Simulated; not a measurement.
# CdS (Hawleyite): response to strain, displacements and fields, part 3 of 3

This session takes CdS (Hawleyite) and sets out to find the equilibrium cell, relax to small forces and stress, compute the phonons at Γ and, if it has a gap, its response to an electric field and compute the elastic constants.

DFT LDA, scalar-relativistic, plane waves, PAW. The steps go on from the part before.

## (6) Strained cells: the elastic tensor

input.yaml reads:

```yaml
crystal:
  lattice:
    - [0.0, 2.878253748, 2.878253748]
    - [2.878253748, 0.0, 2.878253748]
    - [2.878253748, 2.878253748, 0.0]
  atoms:
    - { symbol: Cd, position: [0.0, 0.0, 0.0] }
    - { symbol: S, position: [0.25, 0.25, 0.25] }
basis:
  ecutwfc: 420
kpoints:
  mp_grid: { grid: [8, 8, 8] }
hamiltonian:
  xc: lda
scf:
  occupations: { method: fixed }
output:
  forces: true
  stress: true
  eigenvalues: true
  polarization: {}
elastic:
  mode: relaxed_ion
  stencil: two_point
```

Started as:

```bash
dft run input.yaml --threads 2 --pin off --max-ram 5120MiB --backend cpu --events-out ev --progress --plain --runs-dir out
```

The log of the run:

```text
Warning: RAYON_NUM_THREADS=2 ignored (pool sized by the plan → 2); use --threads N
Engine: dft, x86_64-unknown-linux-gnu
Pseudopotentials: kind: paw
Pseudopotential: Cd, paw, valence charge 20, recommended cutoff 420 eV (normal), Cd.paw
Pseudopotential: S, paw, valence charge 6, recommended cutoff 420 eV (normal), S.paw
Functional definition: SPW92
  exchange = slater_x
  correlation = pw_c
Crystal: 2 atoms, lattice volume = 47.689 Å³
Basis set: ecut = 420 eV, 941 PW (Γ)
Bands: 17, of which v1, the nominal top of the filled ones, is band 13 counted from 1 (12 counted from 0)
Symmetry: 24 space group operations
Space group: F-43m (ITA 216), of the structure as read, at distance tolerance 3.6e-5 Å
k-points: 29 of 512 (time reversal used)
Non-local potential: Cd, projectors of the file, l = 0: 3, l = 1: 2, l = 2: 2, l = 3: 1
Non-local potential: S, projectors of the file, l = 0: 2, l = 1: 2, l = 2: 2
PAW form: soft (Blöchl's): semilocal exchange-correlation on the pseudo side does not see the compensation charge
PAW frozen core: Cd, regenerated for the run's functional, and the local potential with it (the file was generated under x = pbe(κ = 0.804, μ = 0.2195149727645171), c = pbe(β = 0.06672455060314922))
PAW frozen core: S, regenerated for the run's functional, and the local potential with it (the file was generated under x = pbe(κ = 0.804, μ = 0.2195149727645171), c = pbe(β = 0.06672455060314922))
PAW one-centre angular grid: Cd, 590 points (default); XC on 64 Gauss nodes
PAW one-centre angular grid: S, 110 points (default); XC on 64 Gauss nodes
Initial density: superposition of atomic densities (neutral atoms: chi_scale 0, normalization atom), corrected by the library's trained network
Initial wavefunctions: pseudopotential atomic-orbital guess
Functional: x = slater, c = lda
SCF iter   1: F=—  HF=-8988.655298 eV  |F-HF|=—  |Δ(HF+E_count)|=         —  Δρ=8.45e-3  dr2=3.24e-2  ethr=1.77e-3  ⟨swp⟩=4.9  Hψ=2125  notcnv=0  defer=53
preconditioner: auto → none  [insulator: Δε(μ)=0.850 eV  Ē_g=12.314 eV  n_scr=14 (ndim 8)  ℏωp=22.8 eV  f_vac=0.122  ε∞_Penn≈4.4]
SCF iter   2: F=—  HF=-8988.645242 eV  |F-HF|=—  |Δ(HF+E_count)|=   1.01e-2  Δρ=2.58e-3  dr2=1.34e-3  ethr=1.25e-4  ⟨swp⟩=2.0  Hψ=1019  notcnv=0  defer=55
SCF iter   3: F=—  HF=-8988.644820 eV  |F-HF|=—  |Δ(HF+E_count)|=   4.23e-4  Δρ=1.14e-3  dr2=2.79e-4  ethr=5.14e-6  ⟨swp⟩=2.1  Hψ=827  notcnv=0  defer=55
SCF iter   4: F=—  HF=-8988.644742 eV  |F-HF|=—  |Δ(HF+E_count)|=   7.79e-5  Δρ=1.99e-4  dr2=1.66e-5  ethr=1.07e-6  ⟨swp⟩=2.0  Hψ=799  notcnv=0  defer=26
SCF iter   5: F=—  HF=-8988.644707 eV  |F-HF|=—  |Δ(HF+E_count)|=   3.48e-5  Δρ=3.72e-5  dr2=2.94e-7  ethr=6.38e-8  ⟨swp⟩=2.0  Hψ=725  notcnv=0
SCF iter   6: F=—  HF=-8988.644742 eV  |F-HF|=—  |Δ(HF+E_count)|=   3.46e-5  Δρ=1.22e-5  dr2=3.97e-8  ethr=1.13e-9  ⟨swp⟩=2.0  Hψ=789  notcnv=0
SCF iter   7: F=—  HF=-8988.644742 eV  |F-HF|=—  |Δ(HF+E_count)|=   1.52e-8  Δρ=3.62e-6  dr2=3.00e-9  ethr=1.53e-10  ⟨swp⟩=3.0  Hψ=1015  notcnv=0
SCF iter   8: F=—  HF=-8988.644742 eV  |F-HF|=—  |Δ(HF+E_count)|=   1.32e-9  Δρ=1.30e-7  dr2=3.09e-12  ethr=1.15e-11  ⟨swp⟩=2.0  Hψ=783  notcnv=0
SCF iter   9: F=-8988.644742 eV  HF=-8988.644742 eV  |F-HF|=3.64e-12  |Δ(HF+E_count)|=  5.46e-12  Δρ=1.01e-8  dr2=3.26e-14  ethr=1.00e-12  ⟨swp⟩=3.9  Hψ=2489  notcnv=0
SCF 1 converged in 9 iterations: F = -8988.644742 eV  dr2 = 3.26e-14
Crystal: 2 atoms, lattice volume = 47.594 Å³
Symmetry: 8 space group operations
k-points: 59 of 512 (time reversal used)
Initial density: handed on by an earlier stage of this run
Initial wavefunctions: pseudopotential atomic-orbital guess (no wavefunctions were taken with the density)
iter 1 solved again at ethr=3.08e-5 eV; its pass at ethr=3.10e-3 eV (dr2=8.00e-3 eV) is discarded
SCF iter   1: F=—  HF=-8988.647969 eV  |F-HF|=—  |Δ(HF+E_count)|=         —  Δρ=5.53e-3  dr2=8.25e-3  ethr=3.08e-5  ⟨swp⟩=2.0  Hψ=5879  notcnv=0  defer=116
preconditioner: auto → none  [insulator: Δε(μ)=0.926 eV  Ē_g=12.332 eV  n_scr=14 (ndim 8)  ℏωp=22.8 eV  f_vac=0.110  ε∞_Penn≈4.4]
SCF iter   2: F=—  HF=-8988.645013 eV  |F-HF|=—  |Δ(HF+E_count)|=   2.96e-3  Δρ=1.46e-3  dr2=7.87e-4  ethr=3.08e-5  ⟨swp⟩=2.0  Hψ=1893  notcnv=0  defer=115
SCF iter   3: F=—  HF=-8988.644743 eV  |F-HF|=—  |Δ(HF+E_count)|=   2.71e-4  Δρ=6.77e-4  dr2=8.21e-5  ethr=3.03e-6  ⟨swp⟩=2.0  Hψ=1595  notcnv=0  defer=118
SCF iter   4: F=—  HF=-8988.644714 eV  |F-HF|=—  |Δ(HF+E_count)|=   2.85e-5  Δρ=1.57e-4  dr2=1.01e-5  ethr=3.16e-7  ⟨swp⟩=2.0  Hψ=1765  notcnv=0  defer=52
SCF iter   5: F=—  HF=-8988.644656 eV  |F-HF|=—  |Δ(HF+E_count)|=   5.80e-5  Δρ=2.15e-5  dr2=1.23e-7  ethr=3.89e-8  ⟨swp⟩=2.5  Hψ=1622  notcnv=0
SCF iter   6: F=—  HF=-8988.644694 eV  |F-HF|=—  |Δ(HF+E_count)|=   3.76e-5  Δρ=1.90e-6  dr2=7.55e-10  ethr=4.73e-10  ⟨swp⟩=2.1  Hψ=1691  notcnv=0
SCF iter   7: F=—  HF=-8988.644694 eV  |F-HF|=—  |Δ(HF+E_count)|=  9.60e-10  Δρ=4.56e-7  dr2=5.81e-11  ethr=2.90e-12  ⟨swp⟩=2.0  Hψ=1770  notcnv=0
SCF iter   8: F=—  HF=-8988.644694 eV  |F-HF|=—  |Δ(HF+E_count)|=  1.46e-11  Δρ=3.34e-8  dr2=2.98e-13  ethr=2.23e-13 (applied; sched 1.00e-12)  ⟨swp⟩=2.1  Hψ=1342  notcnv=0
SCF iter   9: F=-8988.644694 eV  HF=-8988.644694 eV  |F-HF|=1.82e-12  |Δ(HF+E_count)|=  1.82e-12  Δρ=2.31e-9  dr2=1.20e-15  ethr=1.00e-12  ⟨swp⟩=4.0  Hψ=3258  notcnv=0
SCF 2 converged in 9 iterations: F = -8988.644694 eV  dr2 = 1.20e-15
NSCF: frozen V_eff on 62 k-points
Crystal: 2 atoms, lattice volume = 47.784 Å³
iter 1 solved again at ethr=3.28e-5 eV; its pass at ethr=3.10e-3 eV (dr2=8.52e-3 eV) is discarded
SCF iter   1: F=—  HF=-8988.647929 eV  |F-HF|=—  |Δ(HF+E_count)|=         —  Δρ=5.53e-3  dr2=8.28e-3  ethr=3.28e-5  ⟨swp⟩=2.0  Hψ=5874  notcnv=0  defer=115
preconditioner: auto → none  [insulator: Δε(μ)=0.957 eV  Ē_g=12.426 eV  n_scr=14 (ndim 8)  ℏωp=22.8 eV  f_vac=0.110  ε∞_Penn≈4.4]
SCF iter   2: F=—  HF=-8988.644986 eV  |F-HF|=—  |Δ(HF+E_count)|=   2.94e-3  Δρ=1.47e-3  dr2=7.95e-4  ethr=3.18e-5  ⟨swp⟩=2.1  Hψ=1894  notcnv=0  defer=115
SCF iter   3: F=—  HF=-8988.644709 eV  |F-HF|=—  |Δ(HF+E_count)|=   2.76e-4  Δρ=6.74e-4  dr2=8.18e-5  ethr=3.06e-6  ⟨swp⟩=2.1  Hψ=1599  notcnv=0  defer=117
SCF iter   4: F=—  HF=-8988.644680 eV  |F-HF|=—  |Δ(HF+E_count)|=   2.93e-5  Δρ=1.57e-4  dr2=1.02e-5  ethr=3.15e-7  ⟨swp⟩=2.0  Hψ=1768  notcnv=0  defer=41
SCF iter   5: F=—  HF=-8988.644674 eV  |F-HF|=—  |Δ(HF+E_count)|=   5.81e-6  Δρ=2.13e-5  dr2=1.20e-7  ethr=3.91e-8  ⟨swp⟩=2.5  Hψ=1633  notcnv=0
SCF iter   6: F=—  HF=-8988.644699 eV  |F-HF|=—  |Δ(HF+E_count)|=   2.48e-5  Δρ=1.88e-6  dr2=7.69e-10  ethr=4.61e-10  ⟨swp⟩=2.0  Hψ=1698  notcnv=0
SCF iter   7: F=—  HF=-8988.644699 eV  |F-HF|=—  |Δ(HF+E_count)|=   1.29e-9  Δρ=4.05e-7  dr2=4.54e-11  ethr=2.96e-12  ⟨swp⟩=2.0  Hψ=1770  notcnv=0
SCF iter   8: F=—  HF=-8988.644699 eV  |F-HF|=—  |Δ(HF+E_count)|=  1.64e-11  Δρ=1.49e-8  dr2=1.01e-13  ethr=1.75e-13 (applied; sched 1.00e-12)  ⟨swp⟩=2.3  Hψ=1561  notcnv=0
SCF iter   9: F=-8988.644699 eV  HF=-8988.644699 eV  |F-HF|=1.82e-12  |Δ(HF+E_count)|=    0.00e0  Δρ=2.01e-9  dr2=7.47e-16  ethr=1.00e-12  ⟨swp⟩=4.0  Hψ=3166  notcnv=0
SCF 3 converged in 9 iterations: F = -8988.644699 eV  dr2 = 7.47e-16
NSCF: frozen V_eff on 62 k-points
Symmetry: 4 space group operations
k-points: 95 of 512 (time reversal used)
iter 1 solved again at ethr=5.75e-6 eV; its pass at ethr=3.10e-3 eV (dr2=1.50e-3 eV) is discarded
SCF iter   1: F=—  HF=-8988.645462 eV  |F-HF|=—  |Δ(HF+E_count)|=         —  Δρ=2.27e-3  dr2=1.47e-3  ethr=5.75e-6  ⟨swp⟩=2.1  Hψ=10131  notcnv=0  defer=186
preconditioner: auto → none  [insulator: Δε(μ)=0.940 eV  Ē_g=12.379 eV  n_scr=14 (ndim 8)  ℏωp=22.8 eV  f_vac=0.110  ε∞_Penn≈4.4]
SCF iter   2: F=—  HF=-8988.644773 eV  |F-HF|=—  |Δ(HF+E_count)|=   6.89e-4  Δρ=8.80e-4  dr2=1.67e-4  ethr=5.67e-6  ⟨swp⟩=2.9  Hψ=2878  notcnv=0  defer=190
SCF iter   3: F=—  HF=-8988.644711 eV  |F-HF|=—  |Δ(HF+E_count)|=   6.20e-5  Δρ=1.27e-4  dr2=4.30e-6  ethr=6.42e-7  ⟨swp⟩=2.4  Hψ=2848  notcnv=0  defer=13
SCF iter   4: F=—  HF=-8988.644670 eV  |F-HF|=—  |Δ(HF+E_count)|=   4.09e-5  Δρ=1.85e-5  dr2=7.06e-8  ethr=1.65e-8  ⟨swp⟩=2.5  Hψ=2638  notcnv=0  defer=1
SCF iter   5: F=—  HF=-8988.644709 eV  |F-HF|=—  |Δ(HF+E_count)|=   3.91e-5  Δρ=3.11e-6  dr2=6.69e-9  ethr=2.71e-10  ⟨swp⟩=2.0  Hψ=2832  notcnv=0
SCF iter   6: F=—  HF=-8988.644709 eV  |F-HF|=—  |Δ(HF+E_count)|=  8.68e-10  Δρ=1.13e-6  dr2=7.31e-10  ethr=2.57e-11  ⟨swp⟩=2.0  Hψ=2468  notcnv=0
SCF iter   7: F=—  HF=-8988.644709 eV  |F-HF|=—  |Δ(HF+E_count)|=  7.28e-12  Δρ=3.38e-7  dr2=4.47e-11  ethr=2.81e-12  ⟨swp⟩=2.3  Hψ=2519  notcnv=0
SCF iter   8: F=—  HF=-8988.644709 eV  |F-HF|=—  |Δ(HF+E_count)|=  9.09e-12  Δρ=5.39e-8  dr2=1.40e-12  ethr=1.72e-13 (applied; sched 1.00e-12)  ⟨swp⟩=2.1  Hψ=2730  notcnv=0
SCF iter   9: F=-8988.644709 eV  HF=-8988.644709 eV  |F-HF|=0.00e0  |Δ(HF+E_count)|=  1.82e-12  Δρ=1.74e-8  dr2=9.78e-14  ethr=1.00e-12  ⟨swp⟩=4.9  Hψ=5542  notcnv=0
SCF 4 converged in 9 iterations: F = -8988.644709 eV  dr2 = 9.78e-14
relax step   1: F+E_penalty+E_count = -8988.64470904 eV  Δ(F+E_penalty+E_count) = +0.000e0 eV  max|allowed force component| = 1.442e-2 eV/Å  Δτ_max = 0.0000 Å  (9 SCF iters, accepted)
[... 11 lines left out ...]
relax step   2: F+E_penalty+E_count = -8988.64472440 eV  Δ(F+E_penalty+E_count) = -1.536e-5 eV  max|allowed force component| = 6.330e-3 eV/Å  Δτ_max = 0.0007 Å  (7 SCF iters, accepted)
[... 7 lines left out ...]
relax step   3: F+E_penalty+E_count = -8988.64472807 eV  Δ(F+E_penalty+E_count) = -3.666e-6 eV  max|allowed force component| = 9.242e-8 eV/Å  Δτ_max = 0.0006 Å  (6 SCF iters, accepted)
[... 17 lines left out ...]
relax step   1: F+E_penalty+E_count = -8988.64470904 eV  Δ(F+E_penalty+E_count) = +0.000e0 eV  max|allowed force component| = 1.442e-2 eV/Å  Δτ_max = 0.0000 Å  (10 SCF iters, accepted)
[... 9 lines left out ...]
relax step   2: F+E_penalty+E_count = -8988.64472440 eV  Δ(F+E_penalty+E_count) = -1.536e-5 eV  max|allowed force component| = 6.330e-3 eV/Å  Δτ_max = 0.0007 Å  (7 SCF iters, accepted)
[... 7 lines left out ...]
relax step   3: F+E_penalty+E_count = -8988.64472806 eV  Δ(F+E_penalty+E_count) = -3.666e-6 eV  max|allowed force component| = 1.095e-7 eV/Å  Δτ_max = 0.0006 Å  (6 SCF iters, accepted)
iter 1 solved again at ethr=1.00e-12 eV; its pass at ethr=3.10e-3 eV (dr2=4.78e-14 eV) is discarded
SCF iter   1: F=—  HF=-8988.644728 eV  |F-HF|=—  |Δ(HF+E_count)|=         —  Δρ=1.60e-8  dr2=6.24e-14  ethr=1.00e-12  ⟨swp⟩=2.2  Hψ=7951  notcnv=0  defer=4
SCF iter   2: F=-8988.644728 eV  HF=-8988.644728 eV  |F-HF|=0.00e0  |Δ(HF+E_count)|=  1.82e-12  Δρ=6.50e-9  dr2=8.65e-15  ethr=1.00e-12  ⟨swp⟩=4.1  Hψ=4972  notcnv=0
SCF 11 converged in 2 iterations: F = -8988.644728 eV  dr2 = 8.65e-15
NSCF: frozen V_eff on 98 k-points
NSCF: frozen V_eff on 32 k-points
SCF converged after 9 iterations
Free energy (F): -8988.644742 eV
Harris-Foulkes:  -8988.644742 eV  (|F-HF|=3.64e-12)
Internal energy: -8988.644742 eV  (E = F + TS)
E sigma→0 (E₀):  -8988.644742 eV
Fermi energy:    7.204951 eV
--- Per-component energies (eV) ---
  E_band       = -501.776477
  E_kinetic    = 612.868700
  E_local      = -3958.565608  (includes V_loc(G=0)·N_el)
  E_nonlocal   = 70.394258
  E_hartree    = 1814.820320
  E_xc         = -271.947357
  E_vxc        = -309.361652  (∫ρ·V_xc dr)
  E_paw        = -4516.209729  (= ΣΔE_a)
  E_vpaw       = -546.752829  (= ΣTr[D̂ρ^β])
  E_aug_tail   = 0.000013  (compensation charges beyond the density's cutoff)
  E_ewald      = -2740.925106
  E_core_change = 0.919766  (= ΣΔE_core)
  E_smearing   = -0.000000  (= −TS)
  E_closure    = -0.000000  (closes the sum)
  Σ components = -8988.644742   (vs F -8988.644742, Δ=0.00e0)
--- Forces (eV/Å), atoms counted from 1 ---
  atom   1  Cd     0.00000000    -0.00000000    -0.00000000
  atom   2  S     -0.00000000     0.00000000    -0.00000000
  max |Σ_I F_I| component: 1.02e-16 eV/Å
--- Stress (GPa, compression-positive) ---
        0.003400       0.000000      -0.000000
        0.000000       0.003400       0.000000
       -0.000000       0.000000       0.003400
  P = ⅓ Tr σ = 0.0034 GPa (0.034 kbar)
--- Band table (eV; the first three rows and the last of 29) ---
  k-point 0: bands = ["-94.0056", "-55.1565", "-55.1565", "-55.1565", "-5.4178", "-0.7136", "-0.7136", "-0.7136", "-0.1728", "-0.1728", "7.2050", "7.2050", "7.2050", "8.1519", "13.5281", "13.5281", "13.5281"]
  k-point 1: bands = ["-94.0056", "-55.1566", "-55.1565", "-55.1565", "-5.3471", "-0.6885", "-0.6885", "-0.6610", "-0.1743", "-0.1743", "6.0889", "7.0698", "7.0698", "9.0466", "13.2644", "13.7388", "13.7388"]
  k-point 2: bands = ["-94.0056", "-55.1569", "-55.1566", "-55.1566", "-5.1751", "-0.6341", "-0.6341", "-0.4619", "-0.1687", "-0.1687", "4.5343", "6.7670", "6.7670", "9.8264", "13.2970", "14.0624", "14.0624"]
  k-point 28: bands = ["-94.0055", "-55.1571", "-55.1570", "-55.1568", "-4.7839", "-0.4630", "-0.4309", "-0.2195", "-0.1687", "0.5353", "3.0004", "4.6887", "4.8203", "12.4308", "12.6280", "14.2714", "14.9864"]
--- Elastic constants: 2 strain directions × 2 members + reference (group order 24) ---
  dense FFT box of the reference and of every strained cell: 30×30×30
  strains applied: 11, 23; error gains: componentwise 1.00 (the most a stress slope's error grows in a printed constant), spectral 1.73 (1 for all six strains in a standard setting)
  C = ∂σ_k/∂η_j (tension-positive GPa; Voigt order 11 22 33 23 13 12):
        81.738     61.259     61.259      0.000     -0.000     -0.000
        61.259     81.738     61.259      0.000      0.000     -0.000
        61.259     61.259     81.738      0.000     -0.000      0.000
         0.000     -0.000     -0.000     27.759     -0.000      0.000
         0.000      0.000     -0.000     -0.000     27.759      0.000
         0.000     -0.000      0.000      0.000      0.000     27.759
  reference stress σ⁰ (GPa):     -0.003     -0.003     -0.003     -0.000      0.000     -0.000
  C* (energy form; C + prestress term) asymmetry max|C*_kj − C*_jk| = 1.421e-14 GPa — a small one proves nothing (zero by symmetry where the batch's group is 432, −43m or m−3m); a large one is finite-difference/SCF noise where every solve meets its electron count
  moduli (Voigt/Reuss/Hill, GPa): K = 68.09/68.09/68.09   G = 20.75/16.48/18.62   E = 51.18   ν = 0.375
  mechanically stable: yes (min eigenvalue of sym C = 20.48 GPa)
  e, the proper piezoelectric tensor (elastic.mode: relaxed_ion; C/m²; rows x y z; Voigt order 11 22 33 23 13 12):
       0.00000   -0.00000   -0.00000    0.30240   -0.00000   -0.00000
      -0.00000   -0.00000    0.00000    0.00000    0.30240   -0.00000
      -0.00000    0.00000    0.00000    0.00000   -0.00000    0.30240
  ±, each entry's uncertainty from the finite density of the strings (C/m²), an estimate: the size of the correction for it that the entry includes:
       0.00000    0.00000    0.00000    0.00356    0.00000    0.00000
       0.00000    0.00000    0.00000    0.00000    0.00356    0.00000
       0.00000    0.00000    0.00000    0.00000    0.00000    0.00356
  the group's symmetry takes up to 1.8e-8 C/m² out of the measured responses: error of the strings' finite density and of the mesh across them, as far as it breaks the symmetry (raise kpoints.mp_grid and any string_points); the largest step of a string from the reference is 0.010 rad
  strain η (Voigt 11):  stress-route row diagonal C_11 = 81.74 GPa, energy-path curvature d²(F+E_count+ΔE)/dδ²/Ω₀ = 81.73 GPa
         δ    σ_11 (GPa)             F (eV)   n_scf  n_hpsi   n_pw
    -2.000e-3      -0.1670       -8988.6446937       9   21304    946   relax 0 steps, max|allowed force component| 4.16e-17 eV/Å
     2.000e-3       0.1600       -8988.6446990       9   21453    950   relax 0 steps, max|allowed force component| 4.16e-17 eV/Å
  strain η (Voigt 23):  stress-route row diagonal C_44 = 27.76 GPa, energy-path curvature d²(F+E_count+ΔE)/dδ²/Ω₀ = 27.77 GPa
         δ    σ_23 (GPa)             F (eV)   n_scf  n_hpsi   n_pw
    -2.000e-3      -0.0555       -8988.6447281       2   13636    950   relax 3 steps, max|allowed force component| 9.24e-8 eV/Å
     2.000e-3       0.0555       -8988.6447281       2   13692    950   relax 3 steps, max|allowed force component| 1.10e-7 eV/Å
--- Formal polarisation (Berry phase): one branch of a lattice of values; only differences between neighbouring runs are physical ---
  axis  mesh            electronic          ionic      p = total  spread (rad)  least overlap  resolved gap  δp at fixed H ≤   (phases in cycles; p mod 2; gap in eV; gap and δp judge the states as solved, not the mesh's step, its correction or the SCF's stop)
  b1    8×8×8          -0.00000000     1.50000000     1.50000000      0.232677         0.8410        0.9469           3.9e-6
  b2    8×8×8           0.00000000     1.50000000     1.50000000      0.232677         0.8410        0.9469           3.9e-6
  b3    8×8×8           0.00000000     1.50000000     1.50000000      0.232677         0.8410        0.9469           3.9e-6
  quantum along a1:   0.17070917 e/Å² =   273.506237 µC/cm²
  quantum along a2:   0.17070917 e/Å² =   273.506237 µC/cm²
  quantum along a3:   0.17070917 e/Å² =   273.506237 µC/cm²
  P = (  0.18106441,   0.18106441,   0.18106441) e/Å² = (  290.097172,   290.097172,   290.097172) µC/cm²  (mod the quanta)
```

It took 23 s on 2 threads of Intel Xeon 6975P-C (Granite Rapids), shared host; peak memory 0.5 GiB.

Derived from the tensor and the density, 5.031 g/cm³, with v_l = √((B+4G/3)/ρ), v_t = √(G/ρ), v_m = [(2/v_t³+1/v_l³)/3]^(−1/3) and Θ = (ħ/k_B)·v_m·(6π²n/V)^(1/3):

| quantity | value |
| --- | --- |
| bulk modulus B | 68.1 GPa |
| shear modulus G | 18.6 GPa |
| B/G | 3.66 |
| universal anisotropy index | 1.30 |
| sound speeds v_l, v_t | 4297, 1924 m/s |
| Debye temperature Θ | 224 K |

Young's modulus by Cartesian direction:

```csv
direction,E (GPa)
"(1, 0, 0)",29
"(0, 1, 0)",29
"(0, 0, 1)",29
"(1, 1, 0)",53
"(1, 0, 1)",53
"(0, 1, 1)",53
"(1, 1, 1)",73
```

Proper relaxed-ion piezoelectric tensor e (C/m²; columns xx yy zz yz xz xy; signs follow the cell's orientation):

```
x   0.000 0.000 0.000 0.302 0.000 0.000
y   0.000 0.000 0.000 0.000 0.302 0.000
z   0.000 0.000 0.000 0.000 0.000 0.302
```

Strain coefficients d = e·C⁻¹ (pC/N):

```
x    0.0  0.0  0.0 10.9  0.0  0.0
y    0.0  0.0  0.0  0.0 10.9  0.0
z    0.0  0.0  0.0  0.0  0.0 10.9
```

## (7) Summary of results

The summary covers parts 1 to 3. Changes of volume or cell count from the first structure of part 1.

| quantity | value |
| --- | --- |
| relaxed cell (conventional) | a = 5.757 Å, b = 5.757 Å, c = 5.757 Å, α = 90.00°, β = 90.00°, γ = 90.00° |
| space group (0.01 Å) | F-43m (No. 216) |
| volume | 23.84 Å³/atom |
| formation energy (elements from runs with the same settings, not shown) | -0.63 eV/atom |
| optical modes at Γ (without the LO field) | 244 cm⁻¹ |
| ε∞, principal values | 6.63 |
| ε0 with the ions free | 9.8 |
| mean Born charges | Cd +2.13, S -2.13 e |
| LO modes for q along x | 297 cm⁻¹ |
| C11, C12, C44 (relaxed-ion) | 82, 61, 28 GPa |
| B, G, E (Hill) (relaxed-ion) | 68, 19, 51 GPa |
| Poisson ratio (relaxed-ion) | 0.37 |
| Debye temperature | 224 K |
| largest piezoelectric component e, in size (relaxed-ion) | 0.30 C/m² |

What this shows: The cell shrank by 3.9 % in volume on relaxing. LDA usually gives cells that are too small. Measured lattice constant a of CdS: 5.825 Å (300 K; a printed reference work, monograph). This calculation gives 5.757 Å (-1.2 %). That is the cell relaxed with LDA, without thermal expansion or zero-point motion. All optical modes at Γ are real, so no distortion that keeps the cell lowers the energy to second order; that says nothing of other wave vectors. The ions give 32 % of the static dielectric constant. By the run's own warning the mesh is too coarse for the force constants and what follows from them. The tensor is positive definite (least eigenvalue 20 GPa), so the crystal resists every homogeneous strain. B/G = 3.66 lies over 1.75, which by Pugh's rule of thumb suggests ductile behaviour (a rule drawn from metals; insulators like this are brittle in practice); Young's modulus ranges from about 29 to 73 GPa with direction. Lacking a centre of inversion, it is piezoelectric, with |d| up to 10.9 pC/N.
